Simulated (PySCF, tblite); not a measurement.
# C5H6: changes of charge, part 2 of 2

tblite 0.8.0 and PySCF 2.14.0. Atoms count from 0. The steps go on from the part before.

## Step 12: Single point (C₅H₆): wB97X-D3(BJ)/ma-def2-TZVP

Geometry: PBE0-D3(BJ)/ma-def2-SVP, that of another charge or spin state.

Job settings and geometry (Å):

```
{"job": {"kind": "sp", "xc": "wB97X", "basis": "ma-def2-TZVP", "d3": "d3bj", "grid": 2}, "charge": 0, "multiplicity": 1}
C     -1.085351     0.719341    -0.210382
C      0.250020     1.141123    -0.161772
C      1.135306    -0.022928     0.090655
C      0.171657    -1.148092     0.179899
C     -1.132994    -0.670479    -0.003115
H     -1.947566     1.367735    -0.381999
H      0.595661     2.170911    -0.289612
H      1.739102     0.094194     1.012720
H      1.886823    -0.168270    -0.710886
H      0.446220    -2.191013     0.362097
H     -2.038457    -1.281307     0.013312
```

Standard output:

```text
coarse grid: 9152 points
cycle   1  E = -194.2582680713  dE =  9.183e-01  |g| = 2.357e-01  |ddm| = 2.545e+00
cycle   2  E = -194.2734070118  dE = -1.514e-02  |g| = 1.287e-01  |ddm| = 4.575e-01
cycle   3  E = -194.2773847809  dE = -3.978e-03  |g| = 4.020e-02  |ddm| = 1.575e-01
cycle   4  E = -194.2778674607  dE = -4.827e-04  |g| = 1.284e-02  |ddm| = 7.928e-02
cycle   5  E = -194.2779115123  dE = -4.405e-05  |g| = 4.029e-03  |ddm| = 1.674e-02
cycle   6  E = -194.2779196806  dE = -8.168e-06  |g| = 8.943e-04  |ddm| = 9.976e-03
final grid: 88272 points
cycle   7  E = -194.2614351202  dE = -3.660e-05  |g| = 2.340e-03  |ddm| = 6.722e-02
cycle   8  E = -194.2614360647  dE = -9.445e-07  |g| = 1.600e-03  |ddm| = 6.326e-03
cycle   9  E = -194.2614366700  dE = -6.053e-07  |g| = 2.927e-04  |ddm| = 1.611e-03
cycle  10  E = -194.2614367039  dE = -3.387e-08  |g| = 1.684e-04  |ddm| = 6.960e-04
cycle  11  E = -194.2614367133  dE = -9.364e-09  |g| = 4.217e-05  |ddm| = 1.976e-04
converged SCF energy = -194.2614367133
```

Wall time 6.9 s (1 thread of Intel Xeon 6975P-C, shared host); peak memory 0.69 GiB.

## Step 13: Single point (C5H6+ (doublet), [CH]1C=CC[CH+]1): wB97X-D3(BJ)/ma-def2-TZVP

Geometry: PBE0-D3(BJ)/ma-def2-SVP.

Settings changed since step 12:

```diff
@@ -1,2 +1,2 @@
-{"job": {"kind": "sp", "xc": "wB97X", "basis": "ma-def2-TZVP", "d3": "d3bj", "grid": 2}, "charge": 0, "multiplicity": 1}
+{"job": {"kind": "sp", "xc": "wB97X", "basis": "ma-def2-TZVP", "d3": "d3bj", "grid": 2}, "charge": 1, "multiplicity": 2}
 C     -1.085351     0.719341    -0.210382
```

Standard output:

```text
final grid: 88272 points
cycle   1  E = -193.9494112519  dE = -2.576e-02  |g| = 1.709e-01  |ddm| = 3.367e-01
cycle   2  E = -193.9573621890  dE = -7.951e-03  |g| = 1.156e-01  |ddm| = 2.214e-01
cycle   3  E = -193.9638473557  dE = -6.485e-03  |g| = 9.261e-03  |ddm| = 8.565e-02
cycle   4  E = -193.9640217641  dE = -1.744e-04  |g| = 6.085e-03  |ddm| = 1.765e-02
cycle   5  E = -193.9641124612  dE = -9.070e-05  |g| = 3.031e-03  |ddm| = 1.156e-02
cycle   6  E = -193.9641410687  dE = -2.861e-05  |g| = 8.369e-04  |ddm| = 7.571e-03
cycle   7  E = -193.9641437079  dE = -2.639e-06  |g| = 2.422e-04  |ddm| = 3.026e-03
cycle   8  E = -193.9641438534  dE = -1.455e-07  |g| = 1.101e-04  |ddm| = 6.693e-04
cycle   9  E = -193.9641438698  dE = -1.642e-08  |g| = 3.315e-05  |ddm| = 2.359e-04
cycle  10  E = -193.9641438722  dE = -2.426e-09  |g| = 7.973e-06  |ddm| = 9.635e-05
converged SCF energy = -193.9641438722
```

Wall time 16 s (1 thread of Intel Xeon 6975P-C, shared host); peak memory 0.8 GiB.

## Step 14: Single point (C5H6): wB97X-D3(BJ)/ma-def2-TZVP in dichloromethane

Geometry: PBE0-D3(BJ)/ma-def2-SVP.

Job settings and geometry (Å):

```
{"job": {"kind": "sp", "xc": "wB97X", "basis": "ma-def2-TZVP", "d3": "d3bj", "grid": 2, "solvent": "dichloromethane"}, "charge": 0, "multiplicity": 1}
C     -1.051987     0.747693    -0.207103
C      0.234954     1.158640    -0.159271
C      1.114800    -0.024190     0.094107
C      0.153005    -1.166297     0.184042
C     -1.103048    -0.698982     0.006479
H     -1.923889     1.382442    -0.377265
H      0.597940     2.180128    -0.282299
H      1.706400     0.092008     1.021787
H      1.855245    -0.169793    -0.714926
H      0.443358    -2.202278     0.365133
H     -2.018397    -1.294012     0.017968
```

Standard output:

```text
final grid: 88272 points
cycle   1  E = -194.2736418728  dE = -2.436e-04  |g| = 1.156e-02  |ddm| = 2.628e-01
cycle   2  E = -194.2736718733  dE = -3.000e-05  |g| = 8.129e-03  |ddm| = 6.446e-02
cycle   3  E = -194.2736888172  dE = -1.694e-05  |g| = 1.391e-03  |ddm| = 8.719e-03
cycle   4  E = -194.2736900059  dE = -1.189e-06  |g| = 7.927e-04  |ddm| = 8.507e-03
cycle   5  E = -194.2736902116  dE = -2.057e-07  |g| = 1.128e-04  |ddm| = 1.476e-03
cycle   6  E = -194.2736902192  dE = -7.647e-09  |g| = 2.486e-05  |ddm| = 1.003e-03
converged SCF energy = -194.2736902192
```

Run time: 7.6 s. Hardware: 1 thread of Intel Xeon 6975P-C, shared host; peak memory 0.77 GiB.

## Step 15: Single point (C5H6+ (doublet), [CH]1C=CC[CH+]1): wB97X-D3(BJ)/ma-def2-TZVP in dichloromethane

Geometry: PBE0-D3(BJ)/ma-def2-SVP.

Job settings and geometry (Å):

```
{"job": {"kind": "sp", "xc": "wB97X", "basis": "ma-def2-TZVP", "d3": "d3bj", "grid": 2, "solvent": "dichloromethane"}, "charge": 1, "multiplicity": 2}
C     -1.085351     0.719341    -0.210382
C      0.250020     1.141123    -0.161772
C      1.135306    -0.022928     0.090655
C      0.171657    -1.148092     0.179899
C     -1.132994    -0.670479    -0.003115
H     -1.947566     1.367735    -0.381999
H      0.595661     2.170911    -0.289612
H      1.739102     0.094194     1.012720
H      1.886823    -0.168270    -0.710886
H      0.446220    -2.191013     0.362097
H     -2.038457    -1.281307     0.013312
```

Standard output:

```text
final grid: 88272 points
cycle   1  E = -194.0467679733  dE = -1.139e-04  |g| = 4.143e-03  |ddm| = 8.236e-02
cycle   2  E = -194.0467773951  dE = -9.422e-06  |g| = 2.800e-03  |ddm| = 2.255e-02
cycle   3  E = -194.0467817326  dE = -4.337e-06  |g| = 6.650e-04  |ddm| = 3.626e-03
cycle   4  E = -194.0467822884  dE = -5.558e-07  |g| = 1.721e-04  |ddm| = 3.714e-03
cycle   5  E = -194.0467823431  dE = -5.476e-08  |g| = 1.036e-04  |ddm| = 3.443e-04
cycle   6  E = -194.0467823698  dE = -2.668e-08  |g| = 3.021e-05  |ddm| = 3.263e-04
cycle   7  E = -194.0467823734  dE = -3.629e-09  |g| = 1.267e-05  |ddm| = 9.452e-05
converged SCF energy = -194.0467823734
```

Run time: 13 s. Hardware: 1 thread of Intel Xeon 6975P-C, shared host; peak memory 0.78 GiB.

## Step 16: Single point (C₅H₆− (doublet)): wB97X-D3(BJ)/ma-def2-TZVP

Geometry: PBE0-D3(BJ)/ma-def2-SVP, that of another charge or spin state.

Job settings and geometry (Å):

```
{"job": {"kind": "sp", "xc": "wB97X", "basis": "ma-def2-TZVP", "d3": "d3bj", "grid": 2}, "charge": -1, "multiplicity": 2}
C     -1.051987     0.747693    -0.207103
C      0.234954     1.158640    -0.159271
C      1.114800    -0.024190     0.094107
C      0.153005    -1.166297     0.184042
C     -1.103048    -0.698982     0.006479
H     -1.923889     1.382442    -0.377265
H      0.597940     2.180128    -0.282299
H      1.706400     0.092008     1.021787
H      1.855245    -0.169793    -0.714926
H      0.443358    -2.202278     0.365133
H     -2.018397    -1.294012     0.017968
```

Standard output:

```text
final grid: 88272 points
cycle   1  E = -194.2250030559  dE = -6.764e-04  |g| = 1.781e-02  |ddm| = 9.477e+00
cycle   2  E = -194.2251301628  dE = -1.271e-04  |g| = 1.834e-02  |ddm| = 5.050e+00
cycle   3  E = -194.2253403709  dE = -2.102e-04  |g| = 3.363e-03  |ddm| = 2.218e+00
cycle   4  E = -194.2254159191  dE = -7.555e-05  |g| = 2.983e-03  |ddm| = 3.027e+00
cycle   5  E = -194.2255167851  dE = -1.009e-04  |g| = 2.866e-03  |ddm| = 3.988e+00
cycle   6  E = -194.2258073363  dE = -2.906e-04  |g| = 2.700e-03  |ddm| = 1.141e+01
cycle   7  E = -194.2264244510  dE = -6.171e-04  |g| = 4.277e-03  |ddm| = 3.122e+01
cycle   8  E = -194.2261152132  dE =  3.092e-04  |g| = 3.273e-03  |ddm| = 1.917e+01
cycle   9  E = -194.2264297789  dE = -3.146e-04  |g| = 1.488e-03  |ddm| = 1.737e+01
cycle  10  E = -194.2264847138  dE = -5.493e-05  |g| = 6.073e-04  |ddm| = 9.941e+00
cycle  11  E = -194.2264868659  dE = -2.152e-06  |g| = 5.509e-04  |ddm| = 4.027e+00
cycle  12  E = -194.2264889064  dE = -2.040e-06  |g| = 3.391e-04  |ddm| = 4.369e+00
cycle  13  E = -194.2264892786  dE = -3.722e-07  |g| = 1.280e-04  |ddm| = 2.503e+00
cycle  14  E = -194.2264893857  dE = -1.072e-07  |g| = 9.231e-05  |ddm| = 7.215e-01
cycle  15  E = -194.2264894231  dE = -3.737e-08  |g| = 1.555e-05  |ddm| = 2.110e-01
cycle  16  E = -194.2264894243  dE = -1.210e-09  |g| = 4.814e-06  |ddm| = 5.544e-02
converged SCF energy = -194.2264894243
```

Wall time 25 s (1 thread of Intel Xeon 6975P-C, shared host); peak memory 0.75 GiB.

## Step 17: Single point (C₅H₆− (doublet)): wB97X-D3(BJ)/ma-def2-TZVP in dichloromethane

Geometry: PBE0-D3(BJ)/ma-def2-SVP, that of another charge or spin state.

Settings changed since step 16:

```diff
@@ -1,2 +1,2 @@
-{"job": {"kind": "sp", "xc": "wB97X", "basis": "ma-def2-TZVP", "d3": "d3bj", "grid": 2}, "charge": -1, "multiplicity": 2}
+{"job": {"kind": "sp", "xc": "wB97X", "basis": "ma-def2-TZVP", "d3": "d3bj", "grid": 2, "solvent": "dichloromethane"}, "charge": -1, "multiplicity": 2}
 C     -1.051987     0.747693    -0.207103
```

Standard output:

```text
final grid: 88272 points
cycle   1  E = -194.2693878030  dE = -1.641e-03  |g| = 1.145e-02  |ddm| = 5.123e+01
cycle   2  E = -194.2701301720  dE = -7.424e-04  |g| = 9.679e-03  |ddm| = 2.066e+01
cycle   3  E = -194.2704986650  dE = -3.685e-04  |g| = 6.435e-03  |ddm| = 5.063e+00
cycle   4  E = -194.2713175035  dE = -8.188e-04  |g| = 5.825e-03  |ddm| = 9.125e+00
cycle   5  E = -194.2718569847  dE = -5.395e-04  |g| = 5.758e-03  |ddm| = 2.294e+00
cycle   6  E = -194.2723539695  dE = -4.970e-04  |g| = 5.577e-03  |ddm| = 2.283e+00
cycle   7  E = -194.2733244999  dE = -9.705e-04  |g| = 5.084e-03  |ddm| = 4.778e+00
cycle   8  E = -194.2746077993  dE = -1.283e-03  |g| = 2.289e-03  |ddm| = 1.015e+01
cycle   9  E = -194.2745398018  dE =  6.800e-05  |g| = 2.435e-03  |ddm| = 7.279e+00
cycle  10  E = -194.2746887489  dE = -1.489e-04  |g| = 1.001e-03  |ddm| = 1.106e+01
cycle  11  E = -194.2747012487  dE = -1.250e-05  |g| = 2.563e-04  |ddm| = 7.822e-01
cycle  12  E = -194.2747016432  dE = -3.945e-07  |g| = 1.373e-04  |ddm| = 3.006e-01
cycle  13  E = -194.2747018447  dE = -2.015e-07  |g| = 6.360e-05  |ddm| = 2.248e-01
cycle  14  E = -194.2747018819  dE = -3.716e-08  |g| = 4.101e-05  |ddm| = 3.271e-01
cycle  15  E = -194.2747019003  dE = -1.840e-08  |g| = 3.018e-05  |ddm| = 2.271e-01
cycle  16  E = -194.2747019150  dE = -1.476e-08  |g| = 2.479e-05  |ddm| = 1.458e-01
cycle  17  E = -194.2747019242  dE = -9.176e-09  |g| = 2.451e-05  |ddm| = 1.968e-02
converged SCF energy = -194.2747019242
```

Run time: 26 s. Hardware: 1 thread of Intel Xeon 6975P-C, shared host; peak memory 0.75 GiB.

## Step 18: Changes of charge: wB97X-D3(BJ)/ma-def2-TZVP

This step combines the energies above: geometries from PBE0-D3(BJ)/ma-def2-SVP, zero-point and thermal terms from PBE0-D3(BJ)/ma-def2-SVP.

Settings changed since step 17:

```diff
@@ -1,2 +1,2 @@
-{"job": {"kind": "sp", "xc": "wB97X", "basis": "ma-def2-TZVP", "d3": "d3bj", "grid": 2, "solvent": "dichloromethane"}, "charge": -1, "multiplicity": 2}
+{"job": {"kind": "rx", "dirs": [1, -1], "geom": {"xc": "PBE0", "basis": "ma-def2-SVP", "d3": "d3bj", "grid": 1}, "hess": 1, "level": {"xc": "wB97X", "basis": "ma-def2-TZVP", "d3": "d3bj", "solvents": ["dichloromethane"]}}, "charge": 0, "multiplicity": 1}
 C     -1.051987     0.747693    -0.207103
```

Output (the driver's rows laid out field by field):

```text
ionisation and electron attachment, wB97X-D3(BJ)/ma-def2-TZVP // PBE0-D3(BJ)/ma-def2-SVP

row 1
  change                  oxidation
  charge                  1
  multiplicity            2
  vertical_ev             8.4806
  vertical_s2             0.77
  formula                 C5H6
  smiles                  [CH]1C=CC[CH+]1
  kept                    yes
  pieces                  1
  point_group             C2v
  adiabatic_electronic_ev 8.333
  adiabatic_ev            8.3208
  free_energy_ev          8.2988
  s2                      0.774
  bonds_moved             0 4 1.463 1.406; 3 4 1.352 1.401; 0 1 1.352 1.401; 2 3 1.496 1.484
  spin_on                 3 C 0.475; 1 C 0.475
  charge_moved            3 C 0.214; 1 C 0.214; 4 C 0.099; 0 C 0.099
  vertical_back_ev        8.0898
  relaxation_parent_ev    0.2433
  relaxation_ion_ev       0.1476
  reorganisation_ev       0.3909
  solution                solvent dichloromethane, absolute_potential_v 6.1403, solvation_parent_kj -8.7, solvation_ion_kj -216.97

row 2
  change                  reduction
  charge                  -1
  multiplicity            2
  vertical_ev             -1.1942
  vertical_s2             0.75
  unbound                 yes
```

Run time: 9 min. Hardware: 1 thread of Intel Xeon 6975P-C, shared host; peak memory 0.75 GiB.

Energy taken up on oxidation, or given off on reduction (eV; adiabatic with zero-point energy):

```tsv
change	product	vertical	adiabatic	free energy	reorganisation	⟨S²⟩
oxidation (multiplicity 2)	[CH]1C=CC[CH+]1	8.48	8.32	8.30	0.39	0.77
reduction (multiplicity 2)	–	-1.19	–	–	–	–
```

On oxidation to multiplicity 2 charge changes most on C3 (+0.21 e), C1 (+0.21 e), C4 (+0.10 e); the spin sits on C3 (0.47), C1 (0.47); the bond C0–C4 goes from 1.463 to 1.406 Å; the absolute potential is 6.14 V in dichloromethane.

## Step 19: Summary of results

This closing draws on all 2 parts.

```
                                     quantity                                                      value
    strongest single infrared mode (GFN2-xTB)                                       3137 cm⁻¹, 97 km/mol
                 zero-point energy (GFN2-xTB)                                              56.8 kcal/mol
                                  point group                                                        C2v
         rotational constants (main isotopes)                                       8.46, 8.26, 4.29 GHz
ionisation energy (wB97X-D3(BJ)/ma-def2-TZVP)                        vertical 8.48 eV, adiabatic 8.32 eV
electron affinity (wB97X-D3(BJ)/ma-def2-TZVP)  vertical -1.19 eV (unbound: the value hangs on the basis)
```

In words: No mode is imaginary among the 27: a minimum at this level. The strongest single mode, at 3137 cm⁻¹, moves mainly H6 and H9. GFN2-xTB is a fitted tight-binding method: band positions and strengths are rough. Its intensities can rank the bands wrongly. The optimisation took 2 steps and gained 0.047 eV; among the close pairs (by a distance rule), C3–H9 changed most, from 1.075 to 1.091 Å (PBE0/ma-def2-SVP). At wB97X-D3(BJ)/ma-def2-TZVP, relaxation with the zero-point term after oxidation moves the energy taken up from 8.48 eV (vertical) to 8.32 eV (adiabatic, with zero-point energy).

Measured adiabatic value: 8.57 eV (“Decomposition of Picolyl Radicals at High Temperature: A Mass Selective Threshold Photoelectron Spectroscopy Study”, 2019, pmc:6972682); the calculated adiabatic value at wB97X-D3(BJ)/ma-def2-TZVP, 8.32 eV, differs by -0.25 eV.
